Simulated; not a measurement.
# KCl: spectra, masses and deformation potentials, part 2 of 3

What do the bands imply for light and for carriers? Levels are solved on a fine mesh after the ground state. Runs: cell and atoms relaxed (PAW); reference run (PAW); unstrained (PAW); all lengths changed by -0.5 % (PAW); all lengths changed by +0.5 % (PAW); z strained by -0.5 %, x and y held (PAW); z strained by +0.5 %, x and y held (PAW); equal xy, yz and zx engineering shears of -0.5 % (PAW); equal xy, yz and zx engineering shears of +0.5 % (PAW); atom 1 moved by (0.010, 0.010, 0.010) Å (PAW); atom 1 moved by (-0.010, -0.010, -0.010) Å (PAW).

DFT LDA.

### 3 Reference run, fine mesh, PAW

File input.yaml:

```yaml
crystal:
  lattice:
    - [0.0, 3.03933426106, 3.03933426106]
    - [3.03933426106, 0.0, 3.03933426106]
    - [3.03933426106, 3.03933426106, 0.0]
  atoms:
    - { symbol: K, position: [0.0, 0.0, 0.0] }
    - { symbol: Cl, position: [0.5, 0.5, 0.5] }
kpoints:
  mp_grid: { grid: [6, 6, 6] }
scf:
  occupations: { method: fixed }
hamiltonian:
  xc: lda
  pseudopotentials: { kind: paw }
output:
  forces: true
  stress: true
  eigenvalues: true
  eigenstates:
    nscf_kmesh: { grid: [12, 12, 12] }
    de_dk: true
    e_range: [-9, 15.10735640965]
  optics:
    e_range: [0, 20]
    de: 0.2
    sigma: 0.15
    bands: { spectra_wanted_up_to: 20 }
    nscf_kmesh: { grid: [12, 12, 12] }
checkpoint:
  write: ck
  write_wavefunctions: false
```

Command:

```console
dft run input.yaml --threads 1 --pin off --max-ram 3072MiB --backend cpu --events-out ev --progress --plain --runs-dir out
```

Output:

```text
[... 7 set-up lines as earlier in the session ...]
Crystal: 2 atoms, lattice volume = 56.152 Å³
Basis set: ecut = 420 eV, 1067 PW (Γ)
Bands: 12, of which v1, the nominal top of the filled ones, is band 8 counted from 1 (7 counted from 0)
[... 1 set-up line as earlier in the session ...]
Space group: Fm-3m (ITA 225), of the structure as read, at distance tolerance 3.8e-5 Å
k-points: 16 of 216
[... 10 set-up lines as earlier in the session ...]
SCF iter   1: F=—  HF=-2544.300415 eV  |F-HF|=—  |Δ(HF+E_count)|=         —  Δρ=6.66e-3  dr2=2.45e-2  ethr=1.77e-3  ⟨swp⟩=4.6  Hψ=1032  notcnv=0  defer=29
preconditioner: auto → none  [insulator: Δε(μ)=4.990 eV  Ē_g=15.089 eV  n_scr=14 (ndim 8)  ℏωp=18.5 eV  f_vac=0.068  ε∞_Penn≈2.5]
SCF iter   2: F=—  HF=-2544.292677 eV  |F-HF|=—  |Δ(HF+E_count)|=   7.74e-3  Δρ=3.03e-3  dr2=2.25e-3  ethr=1.53e-4  ⟨swp⟩=2.3  Hψ=410  notcnv=0  defer=30
SCF iter   3: F=—  HF=-2544.292015 eV  |F-HF|=—  |Δ(HF+E_count)|=   6.62e-4  Δρ=1.10e-3  dr2=3.62e-4  ethr=1.40e-5  ⟨swp⟩=2.4  Hψ=302  notcnv=0  defer=30
SCF iter   4: F=—  HF=-2544.291907 eV  |F-HF|=—  |Δ(HF+E_count)|=   1.08e-4  Δρ=8.41e-5  dr2=2.90e-6  ethr=2.26e-6  ⟨swp⟩=2.0  Hψ=320  notcnv=0  defer=10
SCF iter   5: F=—  HF=-2544.291901 eV  |F-HF|=—  |Δ(HF+E_count)|=   5.45e-6  Δρ=1.67e-5  dr2=3.80e-8  ethr=1.81e-8  ⟨swp⟩=2.0  Hψ=282  notcnv=0
SCF iter   6: F=—  HF=-2544.291904 eV  |F-HF|=—  |Δ(HF+E_count)|=   2.66e-6  Δρ=1.18e-6  dr2=7.51e-10  ethr=2.37e-10  ⟨swp⟩=1.9  Hψ=303  notcnv=0
SCF iter   7: F=-2544.291904 eV  HF=-2544.291904 eV  |F-HF|=4.55e-13  |Δ(HF+E_count)|=  2.54e-10  Δρ=9.86e-8  dr2=2.63e-12  ethr=1.00e-12  ⟨swp⟩=4.8  Hψ=1127  notcnv=0
SCF 1 converged in 7 iterations: F = -2544.291904 eV  dr2 = 2.63e-12
NSCF: frozen V_eff on 72 k-points
Optics k sum: 0 of 72 k-points
[...]
NSCF: frozen V_eff on 1 k-points
NSCF: frozen V_eff on 72 k-points
output.optics: what the bands over the 33 summed would add to eps1, eps2 and the energy-loss function is held between a lower and an upper bound (5 Lanczos steps). eps1, eps2 and their loss function (loss_summed_bands) are given on every row as the summed bands alone make them. Along an axis, on a row where the two bounds hold the loss function to about 1 % of the greater of itself and 0.5 % of |1/eps|, its cell (loss_completed) is given, with the completed eps1 and eps2 that it is formed of (a cell that is left empty reads nan in the table and null in the record). The two bounds hold it so along every axis on all 101 rows up to 20.000 eV. The run works to bound the rows up to 20.000 eV and no higher ones: a peak of the loss function over that energy may be left empty with no warning. To have the run work for it, set output.optics.bands.spectra_wanted_up_to to a higher energy. perfect_screening_sum, loss_f_sum_n_eff and, beside carriers, perfect_screening_limit are those of loss_summed_bands: over the bounded function the two sums would run over rows that are not all bounded, and lack what the bands left out lay past the top of the energy grid. Bounded is said of the bands left out alone, which are those that the basis at basis.ecutwfc holds: it says nothing of that cutoff, of the k-point mesh, of what the sum inside its cells errs by (eps2_relative_error), of the factors of all_electron_strengths, nor of how far the SCF is converged. The bands left out are taken at the k-points, and what their mean over the points' cells stands off that by is in neither bound: the run's estimate of it, which the test of a row counts in, is 0.00 % of |eps| at the most among the values given; where the mean stood off by over 0.5 % the points' spread read 0.1 to 3 times that
SCF converged after 7 iterations
Free energy (F): -2544.291904 eV
Harris-Foulkes:  -2544.291904 eV  (|F-HF|=4.55e-13)
Internal energy: -2544.291904 eV  (E = F + TS)
E sigma→0 (E₀):  -2544.291904 eV
Fermi energy:    1.333899 eV
--- Per-component energies (eV) ---
  E_band       = -121.623833
  E_kinetic    = 416.107476
  E_local      = -791.884205  (includes V_loc(G=0)·N_el)
  E_nonlocal   = 45.649329
  E_hartree    = 261.628074
  E_xc         = -239.638225
  E_vxc        = -285.968883  (∫ρ·V_xc dr)
  E_paw        = -1368.006535  (= ΣΔE_a)
  E_vpaw       = -28.783795  (= ΣTr[D̂ρ^β])
  E_aug_tail   = 0.000096  (compensation charges beyond the density's cutoff)
  E_ewald      = -868.595904
  E_core_change = 0.447992  (= ΣΔE_core)
  E_smearing   = -0.000000  (= −TS)
  E_closure    = -0.000000  (closes the sum)
  Σ components = -2544.291904   (vs F -2544.291904, Δ=0.00e0)
--- Forces (eV/Å), atoms counted from 1 ---
  atom   1  K     -0.00000000     0.00000000     0.00000000
  atom   2  Cl     0.00000000    -0.00000000    -0.00000000
  max |Σ_I F_I| component: 1.47e-29 eV/Å
--- Stress (GPa, compression-positive) ---
       -0.029209      -0.000000      -0.000000
       -0.000000      -0.029209       0.000000
       -0.000000      -0.000000      -0.029209
  P = ⅓ Tr σ = -0.0292 GPa (-0.292 kbar)
--- Band table (eV; the first three rows and the last of 16) ---
  k-point 0: bands = ["-25.3205", "-10.8517", "-8.9809", "-8.9809", "-8.9809", "1.3339", "1.3339", "1.3339", "6.4412", "9.4325", "9.4325", "9.4325"]
  k-point 1: bands = ["-25.3155", "-10.9196", "-8.9842", "-8.9842", "-8.8952", "0.9277", "1.2149", "1.2149", "7.1593", "9.2606", "9.8177", "9.8177"]
  k-point 2: bands = ["-25.3054", "-11.0413", "-8.9907", "-8.9907", "-8.7364", "0.2780", "0.9935", "0.9935", "8.3746", "9.4992", "10.8678", "10.8678"]
  k-point 15: bands = ["-25.2945", "-10.8169", "-9.1786", "-9.1070", "-8.9115", "0.6656", "0.7942", "0.9122", "8.2297", "10.1952", "10.5416", "11.6524"]
--- Fermi surface from the table of eigenstates not read: on its mesh, or on one of the eight of every second point, the electrons fill whole bands (an insulator's do; a metal wants a denser output.eigenstates.nscf_kmesh) ---
```

Wall time 14 s (1 thread of Intel Xeon Platinum 8488C (Sapphire Rapids), shared host); peak memory 0.79 GiB.

Dielectric function (mesh 12×12×12, lines of 0.15 eV; smoothed further over energy, so single values depart from the program's file; independent particles, no excitons); n, R and the loss function are for light polarised along x:

```
E (eV)  Re εxx  Im εxx     n      R   loss
   1.0    2.84    0.00  1.68  0.065  0.000
   1.8    2.88    0.00  1.70  0.067  0.000
   2.6    2.97    0.00  1.72  0.071  0.000
   3.4    3.10    0.00  1.76  0.076  0.000
   4.2    3.33    0.00  1.82  0.085  0.000
   5.0    3.84    0.02  1.96  0.105  0.002
   5.8    4.27    0.59  2.07  0.123  0.032
   6.6    4.92    1.83  2.25  0.162  0.067
   7.4    4.27    3.23  2.19  0.183  0.113
   8.2    1.05    3.40  1.52  0.200  0.269
   9.0    1.65    1.95  1.45  0.101  0.299
   9.8    3.41    2.19  1.93  0.133  0.134
  10.6    0.39    3.76  1.44  0.247  0.263
  11.4   -0.74    2.64  1.00  0.303  0.351
  12.2   -0.30    0.89  0.56  0.265  1.011
  13.0    0.73    0.95  0.98  0.057  0.664
  13.8    1.00    1.15  1.13  0.058  0.493
  14.6    0.81    0.63  0.96  0.028  0.596
  15.4    2.07    0.42  1.45  0.037  0.094
  16.2    1.44    1.82  1.37  0.095  0.339
  17.0    0.72    1.28  1.04  0.082  0.596
  17.8    0.65    1.28  1.02  0.088  0.619
  18.6    0.76    1.01  1.00  0.059  0.635
  19.4    1.41    0.85  1.24  0.034  0.316
```

On the fine mesh the gap is 5.107 eV and the least direct gap 5.107 eV.

### 4 Reference run, band extrema, PAW

File input.yaml:

```yaml
crystal:
  lattice:
    - [0.0, 3.03933426106, 3.03933426106]
    - [3.03933426106, 0.0, 3.03933426106]
    - [3.03933426106, 3.03933426106, 0.0]
  atoms:
    - { symbol: K, position: [0.0, 0.0, 0.0] }
    - { symbol: Cl, position: [0.5, 0.5, 0.5] }
kpoints:
  mp_grid: { grid: [6, 6, 6] }
scf:
  occupations: { method: fixed }
hamiltonian:
  xc: lda
  pseudopotentials: { kind: paw }
output:
  eigenstates:
    kpoints:
      - [0.0, 0.0, 0.0]
      - [0.0, 0.002418625, 0.002418625]
      - [0.0, 0.004837251, 0.004837251]
      - [0.0, 0.009674501, 0.009674501]
      - [0.002418625, 0.0, 0.002418625]
      - [0.004837251, 0.0, 0.004837251]
      - [0.009674501, 0.0, 0.009674501]
      - [0.002418625, 0.002418625, 0.0]
      - [0.004837251, 0.004837251, 0.0]
      - [0.009674501, 0.009674501, 0.0]
      - [0.001710226, 0.001710226, 0.003420453]
      - [0.003420453, 0.003420453, 0.006840906]
      - [0.006840906, 0.006840906, 0.013681811]
      - [0.002792788, 0.002792788, 0.002792788]
      - [0.005585576, 0.005585576, 0.005585576]
      - [0.011171152, 0.011171152, 0.011171152]
      - [-0.0009874, -0.0009874, 0.001974799]
      - [-0.001974799, -0.001974799, 0.003949599]
      - [-0.003949599, -0.003949599, 0.007899197]
      - [0.0, 0.0, 0.0]
      - [0.0, 0.002418625, 0.002418625]
      - [0.0, 0.004837251, 0.004837251]
      - [0.0, 0.009674501, 0.009674501]
      - [0.002418625, 0.0, 0.002418625]
      - [0.004837251, 0.0, 0.004837251]
      - [0.009674501, 0.0, 0.009674501]
      - [0.002418625, 0.002418625, 0.0]
      - [0.004837251, 0.004837251, 0.0]
      - [0.009674501, 0.009674501, 0.0]
      - [0.001710226, 0.001710226, 0.003420453]
      - [0.003420453, 0.003420453, 0.006840906]
      - [0.006840906, 0.006840906, 0.013681811]
      - [0.002792788, 0.002792788, 0.002792788]
      - [0.005585576, 0.005585576, 0.005585576]
      - [0.011171152, 0.011171152, 0.011171152]
      - [-0.0009874, -0.0009874, 0.001974799]
      - [-0.001974799, -0.001974799, 0.003949599]
      - [-0.003949599, -0.003949599, 0.007899197]
    de_dk: true
    e_range: [-3, 8.107348725209]
checkpoint:
  read: ck
  post_process_only: true
```

Command:

```console
dft run input.yaml --threads 1 --pin off --max-ram 3072MiB --backend cpu --events-out ev --progress --plain --runs-dir out
```

Output (excerpt; [...] marks lines left out):

```text
[...]
[... 4 set-up lines as earlier in the session ...]
[...]
Crystal: 2 atoms, lattice volume = 56.152 Å³
Basis set: ecut = 420 eV, 1067 PW (Γ)
Bands: 12, of which v1, the nominal top of the filled ones, is band 8 counted from 1 (7 counted from 0)
[...]
Frozen density: held to its close (this run's Kohn–Sham map moves it by 0.997 times the closing residual that it is held to, a close tighter than 2.5e-8 e/Å³ being held as that figure; up to 4 times is held)
Free energy (F): -2544.291904 eV
[...]
E sigma→0 (E₀):  -2544.291904 eV
Fermi energy:    1.333899 eV
[...]
--- Band table (eV; the first three rows and the last of 16) ---
  k-point 0: bands = ["-25.3205", "-10.8517", "-8.9809", "-8.9809", "-8.9809", "1.3339", "1.3339", "1.3339", "6.4412", "9.4325", "9.4325", "9.4325"]
[...]
```

Run time: 0.97 s. Hardware: 1 thread of Intel Xeon Platinum 8488C (Sapphire Rapids), shared host; peak memory 0.36 GiB.

Band extrema and masses (electron masses, negative for holes; branches count from the edge):

| side | k | valleys | level (eV) | direction | branch | mass |
| --- | --- | --- | --- | --- | --- | --- |
| conduction | Γ | 1 | 5.107 | 100 | 1 | 0.411 |
| conduction | Γ | 1 | 5.107 | 010 | 1 | 0.411 |
| conduction | Γ | 1 | 5.107 | 001 | 1 | 0.411 |
| conduction | Γ | 1 | 5.107 | 110 | 1 | 0.411 |
| conduction | Γ | 1 | 5.107 | 111 | 1 | 0.411 |
| valence | Γ | 1 | 0.000 | 100 | 1 | -4.407 |
| valence | Γ | 1 | 0.000 | 100 | 2 | -4.407 |
| valence | Γ | 1 | 0.000 | 100 | 3 | -0.560 |
| valence | Γ | 1 | 0.000 | 010 | 1 | -4.407 |
| valence | Γ | 1 | 0.000 | 010 | 2 | -4.407 |
| valence | Γ | 1 | 0.000 | 010 | 3 | -0.560 |
| valence | Γ | 1 | 0.000 | 001 | 1 | -4.407 |
| valence | Γ | 1 | 0.000 | 001 | 2 | -4.407 |
| valence | Γ | 1 | 0.000 | 001 | 3 | -0.560 |
| valence | Γ | 1 | 0.000 | 110 | 1 | -4.407 |
| valence | Γ | 1 | 0.000 | 110 | 2 | -2.090 |
| valence | Γ | 1 | 0.000 | 110 | 3 | -0.651 |
| valence | Γ | 1 | 0.000 | 111 | 1 | -2.534 |
| valence | Γ | 1 | 0.000 | 111 | 2 | -2.534 |
| valence | Γ | 1 | 0.000 | 111 | 3 | -0.689 |

### 5 Unstrained, PAW

File input.yaml:

```yaml
crystal:
  lattice:
    - [0.0, 3.03933426106, 3.03933426106]
    - [3.03933426106, 0.0, 3.03933426106]
    - [3.03933426106, 3.03933426106, 0.0]
  atoms:
    - { symbol: K, position: [0.0, 0.0, 0.0] }
    - { symbol: Cl, position: [0.5, 0.5, 0.5] }
kpoints:
  mp_grid: { grid: [6, 6, 6] }
scf:
  occupations: { method: fixed }
  convergence: { dr2_threshold: 1.0e-10 }
hamiltonian:
  xc: lda
  pseudopotentials: { kind: paw }
output:
  forces: true
  stress: true
  eigenstates:
    kpoints:
      - [0.0, 0.0, 0.0]
      - [-0.5, 0.0, -0.5]
      - [0.0, -0.5, -0.5]
      - [-0.5, -0.5, 0.0]
      - [-0.5, 0.0, 0.0]
      - [0.0, -0.5, 0.0]
      - [0.0, 0.0, -0.5]
      - [-0.5, -0.5, -0.5]
  eigenvalues: true
```

Command:

```console
dft run input.yaml --threads 1 --pin off --max-ram 3072MiB --backend cpu --events-out ev --progress --plain --runs-dir out
```

Output (excerpt; [...] marks lines left out):

```text
[...]
[... 4 set-up lines as earlier in the session ...]
[...]
Crystal: 2 atoms, lattice volume = 56.152 Å³
Basis set: ecut = 420 eV, 1067 PW (Γ)
Bands: 12, of which v1, the nominal top of the filled ones, is band 8 counted from 1 (7 counted from 0)
[...]
  atom   2  Cl     0.00000000    -0.00000000     0.00000000
[...]
--- Stress (GPa, compression-positive) ---
       -0.029209      -0.000000       0.000000
       -0.000000      -0.029209       0.000000
        0.000000      -0.000000      -0.029209
  P = ⅓ Tr σ = -0.0292 GPa (-0.292 kbar)
--- Band table (eV; the first three rows and the last of 16) ---
  k-point 0: bands = ["-25.3205", "-10.8517", "-8.9809", "-8.9809", "-8.9809", "1.3339", "1.3339", "1.3339", "6.4412", "9.4325", "9.4325", "9.4325"]
[...]
```

It took 0.77 s on 1 thread of Intel Xeon Platinum 8488C (Sapphire Rapids), shared host; peak memory 0.4 GiB.

Gap on the 6×6×6 mesh: 5.1073 eV.

### 6 All lengths changed by -0.5 %, PAW

Edit input.yaml of step 5 so:

```diff
@@ -2,5 +2,5 @@
   lattice:
-    - [0.0, 3.03933426106, 3.03933426106]
-    - [3.03933426106, 0.0, 3.03933426106]
-    - [3.03933426106, 3.03933426106, 0.0]
+    - [0.0, 3.02413758975, 3.02413758975]
+    - [3.02413758975, 0.0, 3.02413758975]
+    - [3.02413758975, 3.02413758975, 0.0]
   atoms:
```

Command:

```console
dft run input.yaml --threads 1 --pin off --max-ram 3072MiB --backend cpu --events-out ev --progress --plain --runs-dir out
```

Output (excerpt; [...] marks lines left out):

```text
[...]
[... 4 set-up lines as earlier in the session ...]
[...]
Crystal: 2 atoms, lattice volume = 55.314 Å³
Basis set: ecut = 420 eV, 1067 PW (Γ)
Bands: 12, of which v1, the nominal top of the filled ones, is band 8 counted from 1 (7 counted from 0)
[...]
  atom   2  Cl     0.00000000    -0.00000000     0.00000000
[...]
--- Stress (GPa, compression-positive) ---
        0.347327       0.000000      -0.000000
        0.000000       0.347327       0.000000
        0.000000      -0.000000       0.347327
  P = ⅓ Tr σ = 0.3473 GPa (3.473 kbar)
--- Band table (eV; the first three rows and the last of 16) ---
  k-point 0: bands = ["-25.1741", "-10.7556", "-8.8344", "-8.8344", "-8.8344", "1.4509", "1.4509", "1.4509", "6.6153", "9.5491", "9.5491", "9.5491"]
[...]
```

Run time: 0.76 s. Hardware: 1 thread of Intel Xeon Platinum 8488C (Sapphire Rapids), shared host; peak memory 0.4 GiB.

Gap on the 6×6×6 mesh: 5.1643 eV.

### 7 All lengths changed by +0.5 %, PAW

Edit input.yaml of step 6 so:

```diff
@@ -2,5 +2,5 @@
   lattice:
-    - [0.0, 3.02413758975, 3.02413758975]
-    - [3.02413758975, 0.0, 3.02413758975]
-    - [3.02413758975, 3.02413758975, 0.0]
+    - [0.0, 3.05453093236, 3.05453093236]
+    - [3.05453093236, 0.0, 3.05453093236]
+    - [3.05453093236, 3.05453093236, 0.0]
   atoms:
```

Command:

```console
dft run input.yaml --threads 1 --pin off --max-ram 3072MiB --backend cpu --events-out ev --progress --plain --runs-dir out
```

Output (excerpt; [...] marks lines left out):

```text
[...]
[... 4 set-up lines as earlier in the session ...]
[...]
Crystal: 2 atoms, lattice volume = 56.999 Å³
Basis set: ecut = 420 eV, 1139 PW (Γ)
Bands: 12, of which v1, the nominal top of the filled ones, is band 8 counted from 1 (7 counted from 0)
[...]
  atom   2  Cl     0.00000000    -0.00000000     0.00000000
[...]
--- Stress (GPa, compression-positive) ---
       -0.376734      -0.000000       0.000000
       -0.000000      -0.376734       0.000000
        0.000000      -0.000000      -0.376734
  P = ⅓ Tr σ = -0.3767 GPa (-3.767 kbar)
--- Band table (eV; the first three rows and the last of 16) ---
  k-point 0: bands = ["-25.4648", "-10.9454", "-9.1250", "-9.1250", "-9.1250", "1.2198", "1.2198", "1.2198", "6.2715", "9.3178", "9.3178", "9.3178"]
[...]
```

It took 0.77 s on 1 thread of Intel Xeon Platinum 8488C (Sapphire Rapids), shared host; peak memory 0.41 GiB.

Gap on the 6×6×6 mesh: 5.0517 eV.

### 8 Z strained by -0.5 %, x and y held, PAW

Edit input.yaml of step 7 so:

```diff
@@ -2,5 +2,5 @@
   lattice:
-    - [0.0, 3.05453093236, 3.05453093236]
-    - [3.05453093236, 0.0, 3.05453093236]
-    - [3.05453093236, 3.05453093236, 0.0]
+    - [0.0, 3.03933426106, 3.02413758975]
+    - [3.03933426106, 0.0, 3.02413758975]
+    - [3.03933426106, 3.03933426106, 0.0]
   atoms:
```

Command:

```console
dft run input.yaml --threads 1 --pin off --max-ram 3072MiB --backend cpu --events-out ev --progress --plain --runs-dir out
```

Output (excerpt; [...] marks lines left out):

```text
[...]
[... 4 set-up lines as earlier in the session ...]
[...]
Crystal: 2 atoms, lattice volume = 55.871 Å³
Basis set: ecut = 420 eV, 1067 PW (Γ)
Bands: 12, of which v1, the nominal top of the filled ones, is band 8 counted from 1 (7 counted from 0)
[...]
  atom   2  Cl     0.00000000     0.00000000     0.00000000
[...]
--- Stress (GPa, compression-positive) ---
        0.004711       0.000000       0.000000
        0.000000       0.004711      -0.000000
        0.000000      -0.000000       0.275910
  P = ⅓ Tr σ = 0.0951 GPa (0.951 kbar)
--- Band table (eV; the first three rows and the last of 30) ---
  k-point 0: bands = ["-25.2718", "-10.8199", "-8.9335", "-8.9315", "-8.9315", "1.3705", "1.3705", "1.3771", "6.4987", "9.4594", "9.4594", "9.4951"]
[...]
```

It took 1.1 s on 1 thread of Intel Xeon Platinum 8488C (Sapphire Rapids), shared host; peak memory 0.42 GiB.

Gap on the 6×6×6 mesh: 5.1216 eV.

### 9 Z strained by +0.5 %, x and y held, PAW

Edit input.yaml of step 8 so:

```diff
@@ -2,4 +2,4 @@
   lattice:
-    - [0.0, 3.03933426106, 3.02413758975]
-    - [3.03933426106, 0.0, 3.02413758975]
+    - [0.0, 3.03933426106, 3.05453093236]
+    - [3.03933426106, 0.0, 3.05453093236]
     - [3.03933426106, 3.03933426106, 0.0]
```

Command:

```console
dft run input.yaml --threads 1 --pin off --max-ram 3072MiB --backend cpu --events-out ev --progress --plain --runs-dir out
```

Output (excerpt; [...] marks lines left out):

```text
[...]
[... 4 set-up lines as earlier in the session ...]
[...]
Crystal: 2 atoms, lattice volume = 56.433 Å³
Basis set: ecut = 420 eV, 1075 PW (Γ)
Bands: 12, of which v1, the nominal top of the filled ones, is band 8 counted from 1 (7 counted from 0)
[...]
  atom   2  Cl     0.00000000     0.00000000     0.00000000
[...]
--- Stress (GPa, compression-positive) ---
       -0.062565       0.000000       0.000000
        0.000000      -0.062565      -0.000000
        0.000000      -0.000000      -0.313342
  P = ⅓ Tr σ = -0.1462 GPa (-1.462 kbar)
--- Band table (eV; the first three rows and the last of 30) ---
  k-point 0: bands = ["-25.3687", "-10.8831", "-9.0296", "-9.0296", "-9.0279", "1.2916", "1.2977", "1.2977", "6.3841", "9.3708", "9.4060", "9.4060"]
[...]
```

Run time: 1.1 s. Hardware: 1 thread of Intel Xeon Platinum 8488C (Sapphire Rapids), shared host; peak memory 0.42 GiB.

Gap on the 6×6×6 mesh: 5.0865 eV.

### 10 Equal xy, yz and zx engineering shears of -0.5 %, PAW

Edit input.yaml of step 9 so:

```diff
@@ -2,5 +2,5 @@
   lattice:
-    - [0.0, 3.03933426106, 3.05453093236]
-    - [3.03933426106, 0.0, 3.05453093236]
-    - [3.03933426106, 3.03933426106, 0.0]
+    - [-0.01519667131, 3.03173592541, 3.03173592541]
+    - [3.03173592541, -0.01519667131, 3.03173592541]
+    - [3.03173592541, 3.03173592541, -0.01519667131]
   atoms:
@@ -29,2 +29,4 @@
       - [-0.5, -0.5, -0.5]
-  eigenvalues: true
+relax:
+  f_tol: 0.002
+  max_steps: 30
```

Command:

```console
dft run input.yaml --threads 1 --pin off --max-ram 3072MiB --backend cpu --events-out ev --progress --plain --runs-dir out
```

Output (excerpt; [...] marks lines left out):

```text
[...]
[... 4 set-up lines as earlier in the session ...]
[...]
Crystal: 2 atoms, lattice volume = 56.151 Å³
Basis set: ecut = 420 eV, 1067 PW (Γ)
Bands: 12, of which v1, the nominal top of the filled ones, is band 8 counted from 1 (7 counted from 0)
[...]
--- Band table (eV; the first three rows and the last of 32) ---
  k-point 0: bands = ["-25.3205", "-10.8514", "-8.9813", "-8.9813", "-8.9799", "1.3291", "1.3291", "1.3444", "6.4413", "9.4095", "9.4095", "9.4797"]
[...]
--- Relaxed structure (1 steps of the walk, 1 accepted, 0 SCFs on fresh bases) ---
  F+E_penalty+E_count = -2544.29182178 eV   max|allowed force component| = 1.315e-29 eV/Å
  atoms:
    - { symbol: K, position: [0.0, 0.0, 0.0] }
    - { symbol: Cl, position: [0.4999999999999999, 0.4999999999999999, 0.4999999999999999] }
```

Run time: 1.2 s. Hardware: 1 thread of Intel Xeon Platinum 8488C (Sapphire Rapids), shared host; peak memory 0.41 GiB.

Gap on the 6×6×6 mesh: 5.0970 eV.

(Continued in part 3 of 3.)
